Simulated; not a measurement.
# BaS: a listed cell, distorted in several ways, part 2 of 2

A set of self-consistent runs on BaS under moves of single atoms, further strains and shifts, distortions that keep the symmetry, to map its energy surface near the listed cell.

DFT PBE, scalar-relativistic, plane waves, PAW. Earlier steps stand in the parts before.

**7. A distortion that keeps the symmetry**

What differs from the listed cell: strain xx, yy, zz, yz, xz, xy = +0.7, +0.7, +0.7, +0.0, +0.0, +0.0 %.

Contents of input.yaml:

```yaml
crystal:
  lattice:
    - [0.0, 3.2176073125, 3.2176073125]
    - [3.2176073125, 0.0, 3.2176073125]
    - [3.2176073125, 3.2176073125, 0.0]
  atoms:
    - { symbol: Ba, position: [0.0, 0.0, 0.0] }
    - { symbol: S, position: [0.5, 0.5, 0.5] }
basis:
  ecutwfc: 420
kpoints:
  mp_grid: { grid: [8, 8, 8] }
hamiltonian:
  xc: pbe
scf:
  occupations: { method: gaussian, width: 0.02 }
output:
  forces: true
  stress: true
  eigenvalues: true
  populations: true
```

The run is started by

```bash
$ dft run input.yaml --threads 1 --pin off --max-ram 1331MiB --backend cpu --events-out ev --progress --plain --runs-dir out
```

The log of the run, cut to the lines that bear on the results:

```text
Warning: RAYON_NUM_THREADS=1 ignored (pool sized by the plan → 1); use --threads N
[...]
Pseudopotentials: kind: paw
Pseudopotential: Ba, paw, valence charge 10, recommended cutoff 420 eV (normal), Ba.paw
Pseudopotential: S, paw, valence charge 6, recommended cutoff 420 eV (normal), S.paw
Functional definition: PBE
[...]
Crystal: 2 atoms, lattice volume = 66.624 Å³
Basis set: ecut = 420 eV, 1291 PW (Γ), exchange–correlation on 64×64×64 points (8 copies of the dense FFT grid, shifted against one another)
Bands: 12, of which v1, the nominal top of the filled ones, is band 8 counted from 1 (7 counted from 0)
Symmetry: 48 space group operations
Space group: Fm-3m (ITA 225), of the structure as read, at distance tolerance 4.1e-5 Å
k-points: 29 of 512
[...]
SCF iter   1: F=—  HF=-6855.864338 eV  |F-HF|=—  |Δ(HF+E_count)|=         —  Δρ=7.27e-4  dr2=8.36e-4  ethr=1.77e-3  ⟨swp⟩=10.1  Hψ=2999  notcnv=0
[...]
SCF iter   6: F=-6855.864065 eV  HF=-6855.864065 eV  |F-HF|=2.03e-9  |Δ(HF+E_count)|=   2.52e-8  Δρ=1.35e-6  dr2=2.89e-9  ethr=2.93e-10  ⟨swp⟩=2.9  Hψ=1340  notcnv=0
[...]
SCF converged after 6 iterations
Free energy (F): -6855.864065 eV
[...]
E sigma→0 (E₀):  -6855.864065 eV
Fermi energy:    6.701734 eV
[...]
--- Forces (eV/Å), atoms counted from 1 ---
  atom   1  Ba    -0.00000000     0.00000000     0.00000000
  atom   2  S      0.00000000    -0.00000000     0.00000000
[...]
--- Stress (GPa, compression-positive) ---
       -0.131529      -0.000000       0.000000
        0.000000      -0.131529      -0.000000
       -0.000000      -0.000000      -0.131529
  P = ⅓ Tr σ = -0.1315 GPa (-1.315 kbar)
--- Band table (eV; the first three rows and the last of 29) ---
  k-point 0: bands = ["-20.4332", "-5.4958", "-5.4958", "-5.4958", "-4.6767", "5.5829", "5.5829", "5.5829", "9.1596", "9.5407", "9.5407", "9.5407"]
[...]
--- Löwdin populations: 2 sites ---
  site symbol       q [e]
     0     Ba      8.4006
     1      S      7.3165
  spilling = 0.017680 (of n_electrons = 16.000000)
```

Run time: 2.3 s. Hardware: 1 thread of an Arm CPU, shared host; peak memory 0.31 GiB.

Per atom:

```
atom  Löwdin electrons
 Ba1              8.40
  S2              7.32
```

The Löwdin counts miss 0.28 of the 16 electrons, which the atomic orbitals do not span, so they are no charges.

**8. Changed: ecutwfc 22.0 Ry, ecutrho_ratio 9**

Changes to input.yaml since step 7:

```diff
@@ -9,3 +9,4 @@
 basis:
-  ecutwfc: 420
+  ecutwfc: "22.0 Ry"
+  ecutrho_ratio: 9
 kpoints:
@@ -18,4 +19,3 @@
   forces: true
+  eigenvalues: true
   stress: true
-  eigenvalues: true
-  populations: true
```

The run is started by

```bash
$ dft run input.yaml --threads 1 --pin off --max-ram 1331MiB --backend cpu --events-out ev --progress --plain --runs-dir out
```

The log of the run, cut to the lines that bear on the results:

```text
Warning: basis.ecutwfc = 299.325248705868 eV is below the records' recommended 420 eV, and the density's cutoff is lower with it unless basis.ecutrho_ratio is high enough to keep the records' density cutoff: compare with a run at a higher cutoff
Warning: RAYON_NUM_THREADS=1 ignored (pool sized by the plan → 1); use --threads N
[...]
Pseudopotentials: kind: paw
Pseudopotential: Ba, paw, valence charge 10, recommended cutoff 420 eV (normal), Ba.paw
Pseudopotential: S, paw, valence charge 6, recommended cutoff 420 eV (normal), S.paw
Functional definition: PBE
[...]
Crystal: 2 atoms, lattice volume = 66.624 Å³
Basis set: ecut = 299.325248705868 eV, 749 PW (Γ), exchange–correlation on 80×80×80 points (8 copies of the dense FFT grid, shifted against one another)
Bands: 12, of which v1, the nominal top of the filled ones, is band 8 counted from 1 (7 counted from 0)
Symmetry: 48 space group operations
Space group: Fm-3m (ITA 225), of the structure as read, at distance tolerance 4.1e-5 Å
k-points: 29 of 512
[...]
SCF iter   1: F=—  HF=-6855.842170 eV  |F-HF|=—  |Δ(HF+E_count)|=         —  Δρ=1.14e-3  dr2=9.76e-4  ethr=1.77e-3  ⟨swp⟩=9.1  Hψ=2729  notcnv=0
[...]
SCF iter   6: F=-6855.841929 eV  HF=-6855.841929 eV  |F-HF|=1.95e-9  |Δ(HF+E_count)|=   7.43e-8  Δρ=1.80e-6  dr2=3.35e-9  ethr=3.80e-10  ⟨swp⟩=2.5  Hψ=1229  notcnv=0
[...]
SCF converged after 6 iterations
Free energy (F): -6855.841929 eV
[...]
E sigma→0 (E₀):  -6855.841929 eV
Fermi energy:    6.703418 eV
[...]
--- Forces (eV/Å), atoms counted from 1 ---
  atom   1  Ba    -0.00000000     0.00000000    -0.00000000
  atom   2  S      0.00000000    -0.00000000     0.00000000
[...]
--- Stress (GPa, compression-positive) ---
       -0.112618       0.000000       0.000000
        0.000000      -0.112618       0.000000
        0.000000       0.000000      -0.112618
  P = ⅓ Tr σ = -0.1126 GPa (-1.126 kbar)
--- Band table (eV; the first three rows and the last of 29) ---
  k-point 0: bands = ["-20.4362", "-5.4972", "-5.4972", "-5.4972", "-4.6713", "5.5846", "5.5846", "5.5846", "9.1620", "9.5448", "9.5448", "9.5448"]
[...]
```

Wall time 1.5 s (1 thread of an Arm CPU, shared host); peak memory 0.32 GiB.

```
    run     ending   energy change  pressure (GPa)  gap (eV)  force (eV/Å)  cycles   time
 step 7  converged               0            -0.1      2.24          0.00       6  2.3 s
variant  converged  +11.1 meV/atom            -0.1      2.24          0.00       6  1.5 s
```

Changing the cutoff and numerical grids moves the energy by +11.1 meV/atom. The log warns that the cutoff is under what these potentials recommend, so the shift holds truncation error. Cost: 1.5 s against 2.3 s. These settings are too coarse to quote as the system's properties.

**9. One atom moved**

Against the listed cell: atom 2 (S) moved by 0.38 Å.

Contents of input.yaml:

```yaml
crystal:
  lattice:
    - [0.0, 3.19375, 3.19375]
    - [3.19375, 0.0, 3.19375]
    - [3.19375, 3.19375, 0.0]
  atoms:
    - { symbol: Ba, position: [0.0, 0.0, 0.0] }
    - { symbol: S, position: [0.5587084149, 0.4412915851, 0.5587084149] }
basis:
  ecutwfc: 420
kpoints:
  mp_grid: { grid: [8, 8, 8] }
hamiltonian:
  xc: pbe
scf:
  occupations: { method: gaussian, width: 0.02 }
output:
  forces: true
  stress: true
  eigenvalues: true
```

The run is started by

```bash
$ dft run input.yaml --threads 1 --pin off --max-ram 1331MiB --backend cpu --events-out ev --progress --plain --runs-dir out
```

The log of the run, cut to the lines that bear on the results:

```text
Warning: RAYON_NUM_THREADS=1 ignored (pool sized by the plan → 1); use --threads N
[...]
Pseudopotentials: kind: paw
Pseudopotential: Ba, paw, valence charge 10, recommended cutoff 420 eV (normal), Ba.paw
Pseudopotential: S, paw, valence charge 6, recommended cutoff 420 eV (normal), S.paw
Functional definition: PBE
[...]
Crystal: 2 atoms, lattice volume = 65.153 Å³
Basis set: ecut = 420 eV, 1243 PW (Γ), exchange–correlation on 64×64×64 points (8 copies of the dense FFT grid, shifted against one another)
Bands: 12, of which v1, the nominal top of the filled ones, is band 8 counted from 1 (7 counted from 0)
Symmetry: 8 space group operations
Space group: I4mm (ITA 107), of the structure as read, at distance tolerance 4.0e-5 Å
k-points: 59 of 512 (time reversal used)
[...]
SCF iter   1: F=—  HF=-6855.685951 eV  |F-HF|=—  |Δ(HF+E_count)|=         —  Δρ=7.69e-4  dr2=7.86e-4  ethr=1.77e-3  ⟨swp⟩=10.3  Hψ=6196  notcnv=0
[...]
SCF iter   6: F=-6855.685629 eV  HF=-6855.685629 eV  |F-HF|=6.14e-10  |Δ(HF+E_count)|=   1.61e-7  Δρ=2.23e-6  dr2=5.00e-9  ethr=6.25e-10  ⟨swp⟩=5.7  Hψ=3673  notcnv=0
[...]
SCF converged after 6 iterations
Free energy (F): -6855.685629 eV
[...]
E sigma→0 (E₀):  -6855.685629 eV
Fermi energy:    6.851856 eV
[...]
--- Forces (eV/Å), atoms counted from 1 ---
  atom   1  Ba    -0.00000000     1.14626428     0.00000000
  atom   2  S      0.00000000    -1.14625310     0.00000000
[...]
--- Stress (GPa, compression-positive) ---
        0.350175      -0.000000       0.000000
       -0.000000       6.637618       0.000000
        0.000000       0.000000       0.350175
  P = ⅓ Tr σ = 2.4460 GPa (24.460 kbar)
--- Band table (eV; the first three rows and the last of 59) ---
  k-point 0: bands = ["-20.0984", "-5.4661", "-5.1593", "-5.1593", "-4.2951", "5.5550", "5.5550", "5.6208", "9.4135", "9.8318", "10.0462", "10.0462"]
[...]
```

It took 6.2 s on 1 thread of an Arm CPU, shared host; peak memory 0.36 GiB.

**10. Variant: pseudopotentials.kind nc, pseudopotentials.accuracy standard, occupations.method tetrahedron_uncorrected, ecutwfc left out, width left out**

Contents of input.yaml:

```yaml
crystal:
  lattice:
    - [0.0, 3.19375, 3.19375]
    - [3.19375, 0.0, 3.19375]
    - [3.19375, 3.19375, 0.0]
  atoms:
    - { symbol: Ba, position: [0.0, 0.0, 0.0] }
    - { symbol: S, position: [0.5587084149, 0.4412915851, 0.5587084149] }
kpoints:
  mp_grid: { grid: [8, 8, 8] }
hamiltonian:
  xc: pbe
  pseudopotentials: { kind: nc, accuracy: standard }
scf:
  occupations: { method: tetrahedron_uncorrected }
output:
  forces: true
  eigenvalues: true
  stress: true
```

The run is started by

```bash
$ dft run input.yaml --threads 1 --pin off --max-ram 1331MiB --backend cpu --events-out ev --progress --plain --runs-dir out
```

The log of the run:

```text
Warning: RAYON_NUM_THREADS=1 ignored (pool sized by the plan → 1); use --threads N
Engine: dft, aarch64-unknown-linux-gnu
Pseudopotentials: kind: nc
Pseudopotential: Ba, nc, valence charge 10, recommended cutoff 770 eV (normal), Ba.nc.paw (PseudoDojo's, or run here from an input of PseudoDojo's; its table is named by hamiltonian.pseudopotentials.accuracy)
Pseudopotential: S, nc, valence charge 6, recommended cutoff 770 eV (normal), S.nc.paw (PseudoDojo's, or run here from an input of PseudoDojo's; its table is named by hamiltonian.pseudopotentials.accuracy)
Functional definition: PBE
  parameter kappa = 0.804
  parameter beta = 0.06672455060314922
  exchange = pbe_x(kappa = kappa, mu = beta*pi^2/3)
  correlation = pbe_c(beta = beta)
Crystal: 2 atoms, lattice volume = 65.153 Å³
Basis set: ecut = 770 eV, 3143 PW (Γ), exchange–correlation on 90×90×90 points (8 copies of the dense FFT grid, shifted against one another)
Bands: 12, of which v1, the nominal top of the filled ones, is band 8 counted from 1 (7 counted from 0)
Symmetry: 8 space group operations
Space group: I4mm (ITA 107), of the structure as read, at distance tolerance 4.0e-5 Å
k-points: 59 of 512 (time reversal used)
Non-local potential: Ba, projectors of the file, l = 0: 2, l = 1: 2, l = 2: 2, l = 3: 2
Non-local potential: S, projectors of the file, l = 0: 2, l = 1: 2, l = 2: 2
Initial density: superposition of atomic densities (chi_scale 0.1, normalization cell, long waves kept (reshape's long-wave potential 0.00 eV rms))
Initial wavefunctions: pseudopotential atomic-orbital guess
Functional: x = pbe(κ = 0.804, μ = 0.2195149727645171), c = pbe(β = 0.06672455060314922)
SCF iter   1: F=—  HF=-1065.511180 eV  |F-HF|=—  |Δ(HF+E_count)|=         —  Δρ=2.38e-2  dr2=6.01e-1  ethr=3.10e-3  ⟨swp⟩=17.8  Hψ=10238  notcnv=0
preconditioner: auto → none  [insulator: Δε(μ)=2.044 eV  Ē_g=11.931 eV  n_scr=14 (ndim 8)  ℏωp=17.2 eV  f_vac=0.000  ε∞_Penn≈3.1]
SCF iter   2: F=—  HF=-1065.368138 eV  |F-HF|=—  |Δ(HF+E_count)|=   1.43e-1  Δρ=9.41e-3  dr2=9.26e-2  ethr=3.10e-3  ⟨swp⟩=3.7  Hψ=2097  notcnv=0
SCF iter   3: F=—  HF=-1065.378289 eV  |F-HF|=—  |Δ(HF+E_count)|=   1.02e-2  Δρ=4.77e-3  dr2=1.55e-2  ethr=5.79e-4  ⟨swp⟩=2.5  Hψ=1159  notcnv=0
SCF iter   4: F=—  HF=-1065.382842 eV  |F-HF|=—  |Δ(HF+E_count)|=   4.55e-3  Δρ=1.15e-3  dr2=1.54e-3  ethr=9.67e-5  ⟨swp⟩=3.6  Hψ=1434  notcnv=0
SCF iter   5: F=—  HF=-1065.383408 eV  |F-HF|=—  |Δ(HF+E_count)|=   5.66e-4  Δρ=2.50e-4  dr2=3.73e-5  ethr=9.62e-6  ⟨swp⟩=3.6  Hψ=1501  notcnv=0
SCF iter   6: F=—  HF=-1065.383484 eV  |F-HF|=—  |Δ(HF+E_count)|=   7.58e-5  Δρ=7.68e-5  dr2=1.69e-6  ethr=2.33e-7  ⟨swp⟩=4.7  Hψ=1951  notcnv=0
SCF iter   7: F=—  HF=-1065.383487 eV  |F-HF|=—  |Δ(HF+E_count)|=   3.26e-6  Δρ=1.48e-5  dr2=1.19e-7  ethr=1.05e-8  ⟨swp⟩=4.2  Hψ=1828  notcnv=0
SCF iter   8: F=-1065.383487 eV  HF=-1065.383487 eV  |F-HF|=1.41e-9  |Δ(HF+E_count)|=   1.06e-7  Δρ=2.69e-6  dr2=5.57e-9  ethr=6.25e-10  ⟨swp⟩=6.3  Hψ=2961  notcnv=0
SCF 1 converged in 8 iterations: F = -1065.383487 eV  dr2 = 5.57e-9
SCF converged after 8 iterations
Free energy (F): -1065.383487 eV
Harris-Foulkes:  -1065.383487 eV  (|F-HF|=1.41e-9)
Internal energy: -1065.383487 eV  (E = F + TS)
E sigma→0 (E₀):  -1065.383487 eV
Fermi energy:    5.739271 eV
--- Per-component energies (eV) ---
  E_band       = -50.313677
  E_kinetic    = 285.461022
  E_local      = -513.602849  (includes V_loc(G=0)·N_el)
  E_nonlocal   = 146.065053
  E_hartree    = 129.242109
  E_xc         = -266.389390
  E_vxc        = -226.720397  (∫ρ·V_xc dr)
  E_ewald      = -846.159433
  E_smearing   = -0.000000  (= −TS)
  E_closure    = 0.000000  (closes the sum)
  Σ components = -1065.383487   (vs F -1065.383487, Δ=0.00e0)
--- Forces (eV/Å), atoms counted from 1 ---
  atom   1  Ba    -0.00000000     1.14342699     0.00000000
  atom   2  S     -0.00000000    -1.14345918     0.00000000
  max |Σ_I F_I| component: 3.22e-5 eV/Å
--- Stress (GPa, compression-positive) ---
        0.297444      -0.000000       0.000000
       -0.000000       6.573426       0.000000
        0.000000       0.000000       0.297444
  P = ⅓ Tr σ = 2.3894 GPa (23.894 kbar)
--- Band table (eV; the first three rows and the last of 59) ---
  k-point 0: bands = ["-20.0766", "-5.4311", "-5.1235", "-5.1235", "-4.2519", "5.6032", "5.6032", "5.6687", "9.4571", "9.8836", "10.0969", "10.0969"]
  k-point 1: bands = ["-20.0699", "-5.6362", "-5.1746", "-5.1305", "-3.9935", "5.2273", "5.4675", "5.5983", "9.7136", "9.9858", "10.1385", "10.2902"]
  k-point 2: bands = ["-20.0535", "-6.0184", "-5.2063", "-5.1472", "-3.5741", "4.6309", "5.1727", "5.2978", "9.8366", "10.5834", "10.6013", "11.2897"]
  k-point 58: bands = ["-20.0148", "-6.0497", "-5.3274", "-5.3274", "-4.0060", "5.5331", "5.7063", "5.7063", "8.0620", "11.7175", "11.9866", "12.3546"]
```

It took 14 s on 1 thread of an Arm CPU, shared host; peak memory 0.35 GiB.

```
    run     ending   energy change  pressure (GPa)  gap (eV)  force (eV/Å)  cycles   time
 step 9  converged               -             2.4      2.32          1.15       6  6.2 s
variant  converged  not comparable             2.4      2.32          1.14       8   14 s
```

Total energies don't compare across a change of potentials; pressure, gap, moments and forces, where computed, barely move. Cost: 8 SCF cycles against 6, 14 s against 6.2 s.

**11. Forces of step 9**

Sizes of the forces (eV/Å): Ba1 1.15, S2 1.15.

**12. Summary of results**

The summary covers parts 1 to 2.

| step | case | energy (meV/atom) | pressure (GPa) | largest force (eV/Å) | gap on the mesh (eV) |
| --- | --- | --- | --- | --- | --- |
| 2 | a distortion that keeps the symmetry | +0.0 | -2.9 | 0.00 | 2.33 |
| 3 | a distortion that keeps the symmetry | -29.4 | -0.2 | 0.00 | 2.24 |
| 5 | one atom moved | -17.0 | 1.1 | 0.29 | 2.29 |
| 7 | a distortion that keeps the symmetry | -29.4 | -0.1 | 0.00 | 2.24 |
| 9 | one atom moved | +59.8 | 2.4 | 1.15 | 2.32 |

Energies are counted from step 2, with the smearing taken to zero. 

Among the distorted cells of the listed formula and level the largest force, 1.15 eV/Å, comes in step 9, shared by 2 atoms. Among the distorted cells of the listed formula and level the gap runs from 2.24 eV to 2.33 eV.

These are semilocal Kohn-Sham gaps, which aren't the measured quantity. Such gaps usually fall short of the measured ones.
